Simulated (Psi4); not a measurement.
# wB97X-D/def2-TZVP (density fitting, core potential, sweep point 3) run of OsO4 (osmium tetroxide)

What is the vertical singlet–triplet gap of OsO4 (osmium tetroxide) at wB97X-D/def2-TZVP (density fitting, core potential, sweep point 3)? 

Program for the calculation: Psi4 1.11.

**What is known from experiment.**

OsO₄ is a tetrahedral molecule of formally d⁰ osmium(VIII) bound to four equivalent oxygen atoms, with an Os–O bond length of 1.712 Å in a compiled value from gas electron diffraction [4].

With no d electrons left on the metal in this formal picture, the outermost occupied orbitals are mainly O 2p. Synchrotron photoelectron spectroscopy of the vapour over solid OsO₄ at 297 K places the first band, A, from the 1t₁ orbital, at 12.37 eV [3]. Bands B and C follow at 13.14 and 13.54 eV, and band D, from 2a₁, at 14.67 eV [3]. B and C both arise from the 3t₂ orbital: they are the U′ and E″ components of the ²T₂ ion state, split by 0.40 eV through spin–orbit coupling [3]. A calculation without spin–orbit coupling gives a single 3t₂ ionisation, to be compared with a point between B and C that lies nearer B, because the U′ component is fourfold degenerate and E″ only twofold.

Compiled photoelectron values put the first ionisation at 12.3 eV [1] and 12.35 eV [2], and the next two at 13.1 and 13.5 eV [1]. These last two match bands B and C, and so should not be assigned to two different orbitals.

Deeper levels were measured on the same vapour with 80 eV photons, as ionisation energies against vacuum. A band centred at 30.85 eV is assigned mainly to O 2s, possibly broken up by many-body effects [3], so a single orbital energy may not represent it well. The sharp Os 4f₇/₂ and 4f₅/₂ peaks lie at 64.65 and 67.37 eV, a separation of 2.72 eV [3]. On either side of them are Os 5p₃/₂ at 58.80 eV and 5p₁/₂ at 71.98 eV, both broadened by Coster–Kronig decay [3].

Two compiled values describe the response of the whole molecule. The average dipole polarizability of the ground state is 8.17 × 10⁻²⁴ cm³ [6]; tetrahedral symmetry makes the tensor isotropic, so any diagonal component may be compared with it. The proton affinity is 676.9 kJ/mol [5], an enthalpy rather than a difference of electronic energies.

Sources

[1] a printed reference work, on electronic spectra of transition-metal halide and oxide molecules
[2] a printed reference work, on photoelectron spectra of gaseous metal halides and oxides
[3] "Photoionization Dynamics of the Tetraoxo Complexes OsO4 and RuO4" (2020, doi:10.1021/acs.inorgchem.0c00683)
[4] a printed reference work, on gas-phase molecular structures of inorganic molecules
[5] a printed reference work, on gas-phase proton affinities of small molecules
[6] a printed reference work, on average electric dipole polarizabilities of molecules

This is context; the session makes no direct comparison.

### 1 The structure to begin with

OsO4 has 5 atoms, charge 0, and is taken as a singlet. As SMILES, `[O]=[Os](=[O])(=[O])=[O]`. The shape is that of a PBE0-D4/def2-TZVP optimisation.

Bond lengths: O1–Os2 1.691 Å, Os2–O3 1.691 Å, Os2–O4 1.691 Å, Os2–O5 1.691 Å. Angles: O1–Os2–O3 109.5°, O1–Os2–O4 109.5°, O1–Os2–O5 109.5°, O3–Os2–O4 109.5°, O3–Os2–O5 109.5°, O4–Os2–O5 109.5°.

### 2 The energy at wB97X-D/def2-TZVP (density fitting, core potential, sweep point 3)

calc.in reads:

```
memory 1600 MB

molecule {
  O     -0.891820    -0.135090     1.429830
  Os     0.000000     0.000000     0.000000
  O      1.432030    -0.887020     0.143110
  O     -0.909910    -0.603230    -1.290800
  O      0.369690     1.625340    -0.282130
  symmetry c1
}

set basis def2-TZVP
set reference rks
set puream true
set scf_type df
set dft_radial_points 99
set dft_spherical_points 590

result = energy("wb97x-d")
print_variables()
```

The run is started by

```sh
psi4 -n 1 calc.in calc.out
```

calc.out:

```text
[...]
    !!!  WARNING: ECP capability is in beta. Please check occupations closely.  !!!
[...]
  Running in c1 symmetry.
[...]
  Nuclear repulsion =  233.872237542122008
[...]
  Multiplicity = 1
[...]
  Nalpha       = 24
  Nbeta        = 24
[...]
    Number of basis functions: 164
[...]
   @DF-RKS iter   1:  -390.11548520651485    9.07433e-02   1.24130e-02 ADIIS/DIIS
[...]
   @DF-RKS iter  10:  -391.65895476500464   -2.32372e-07   9.07759e-07 DIIS
[...]
    Orbital Energies [Eh]
    ---------------------
    Doubly Occupied:
       1A    -19.349284     2A    -19.349281     3A    -19.349277
       4A    -19.349265     5A     -3.823927     6A     -2.247815
       7A     -2.247815     8A     -2.247814     9A     -1.135037
      10A     -1.109954    11A     -1.109952    12A     -1.109950
      13A     -0.642855    14A     -0.642854    15A     -0.633351
      16A     -0.633351    17A     -0.633349    18A     -0.538085
      19A     -0.484447    20A     -0.484445    21A     -0.484444
      22A     -0.456734    23A     -0.456732    24A     -0.456729
[...]
  @DF-RKS Final Energy:  -391.65895476500464
   => Energetics <=
    Nuclear Repulsion Energy =            233.8722375421220079
    One-Electron Energy =               -1032.5848257513926001
    Two-Electron Energy =                 437.4142248506323085
    DFT Exchange-Correlation Energy =     -30.3598869613145546
    Empirical Dispersion Energy =          -0.0007044450517663
    VV10 Nonlocal Energy =                  0.0000000000000000
    Total Energy =                       -391.6589547650046370
[...]
 Multipole Moments:
 ------------------------------------------------------------------------------------
     Multipole            Electronic (a.u.)      Nuclear  (a.u.)        Total (a.u.)
 ------------------------------------------------------------------------------------
 L = 1.  Multiply by 2.5417464519 to convert [e a0] to [Debye]
 Dipole X            :          0.0001249           -0.0000945            0.0000304
 Dipole Y            :          0.0000325            0.0000000            0.0000325
 Dipole Z            :         -0.0001016            0.0000945           -0.0000071
 Magnitude           :                                                    0.0000451
[...]
```

Run time: 22 s. Hardware: 1 thread of Intel Xeon at 2.70GHz, shared host; peak memory 1 GiB.

### 3 The triplet at the same level

input.inp reads:

```
memory 1.6 GB

molecule mol {
  0 3
  O     -0.891820    -0.135090     1.429830
  Os     0.000000     0.000000     0.000000
  O      1.432030    -0.887020     0.143110
  O     -0.909910    -0.603230    -1.290800
  O      0.369690     1.625340    -0.282130
  symmetry c1
}

set {
  basis                def2-TZVP
  reference            uks
  puream               true
  scf_type             df
  dft_radial_points    99
  dft_spherical_points 590
  maxiter              100
}

energy('wb97x-d')
```

The run is started by

```sh
psi4 -i input.inp -o input.out -n 1
```

input.out:

```text
[...]
    !!!  WARNING: ECP capability is in beta. Please check occupations closely.  !!!
[...]
  Running in c1 symmetry.
[...]
  Nuclear repulsion =  233.872237542122008
[...]
  Multiplicity = 3
[...]
  Nalpha       = 25
  Nbeta        = 23
[...]
    Number of basis functions: 164
[...]
   @DF-UKS iter   1:  -390.40714890120751   -2.00920e-01   1.05434e-02 DIIS/ADIIS
[...]
   @DF-UKS iter  32:  -391.52523247979639    6.51845e-07   9.49500e-07 DIIS
[...]
   @S^2 Observed:                2.037291339E+00
[...]
    Orbital Energies [Eh]
    ---------------------
    Alpha Occupied:
       1A    -19.388591     2A    -19.352231     3A    -19.351645
       4A    -19.322095     5A     -3.779906     6A     -2.216253
       7A     -2.208708     8A     -2.208269     9A     -1.169937
      10A     -1.131089    11A     -1.120060    12A     -1.089631
      13A     -0.667107    14A     -0.643542    15A     -0.635223
      16A     -0.626242    17A     -0.618003    18A     -0.543063
      19A     -0.539279    20A     -0.514024    21A     -0.492973
      22A     -0.485408    23A     -0.461138    24A     -0.458368
      25A     -0.315488
    Alpha Virtual:
[...]
  @DF-UKS Final Energy:  -391.52523247979639
   => Energetics <=
    Nuclear Repulsion Energy =            233.8722375421220079
    One-Electron Energy =               -1032.9385794381705637
    Two-Electron Energy =                 437.9661793282620010
    DFT Exchange-Correlation Energy =     -30.4243654669580010
    Empirical Dispersion Energy =          -0.0007044450517663
    VV10 Nonlocal Energy =                  0.0000000000000000
    Total Energy =                       -391.5252324797963865
[...]
 Multipole Moments:
 ------------------------------------------------------------------------------------
     Multipole            Electronic (a.u.)      Nuclear  (a.u.)        Total (a.u.)
 ------------------------------------------------------------------------------------
 L = 1.  Multiply by 2.5417464519 to convert [e a0] to [Debye]
 Dipole X            :         -0.1966545           -0.0000945           -0.1967489
 Dipole Y            :         -0.2030512            0.0000000           -0.2030512
 Dipole Z            :          0.2732903            0.0000945            0.2733848
 Magnitude           :                                                    0.3932928
[...]
```

Run time: 83 s. Hardware: 1 thread of Intel Xeon at 2.70GHz, shared host; peak memory 1 GiB.

### 4 Outcome

At wB97X-D/def2-TZVP (density fitting, core potential, sweep point 3):

```
                                        quantity          value
                           singlet: total energy  -391.65895 Eh
                          singlet: dipole moment         0.00 D
                            singlet: HOMO energy      -12.43 eV
                            singlet: LUMO energy       -2.47 eV
                          singlet: HOMO–LUMO gap        9.96 eV
                      singlet: dispersion energy   -1.85 kJ/mol
                           triplet: total energy  -391.52523 Eh
                          triplet: dipole moment         1.00 D
     triplet: HOMO energy (highest over α and β)       -8.58 eV
      triplet: LUMO energy (lowest over α and β)       -5.91 eV
                      triplet: dispersion energy   -1.85 kJ/mol
                                   triplet: ⟨S²⟩          2.037
vertical energy of the triplet above the singlet       3.639 eV
```

**Reading.** At this shape the triplet lies 3.64 eV (84 kcal/mol) above the singlet.
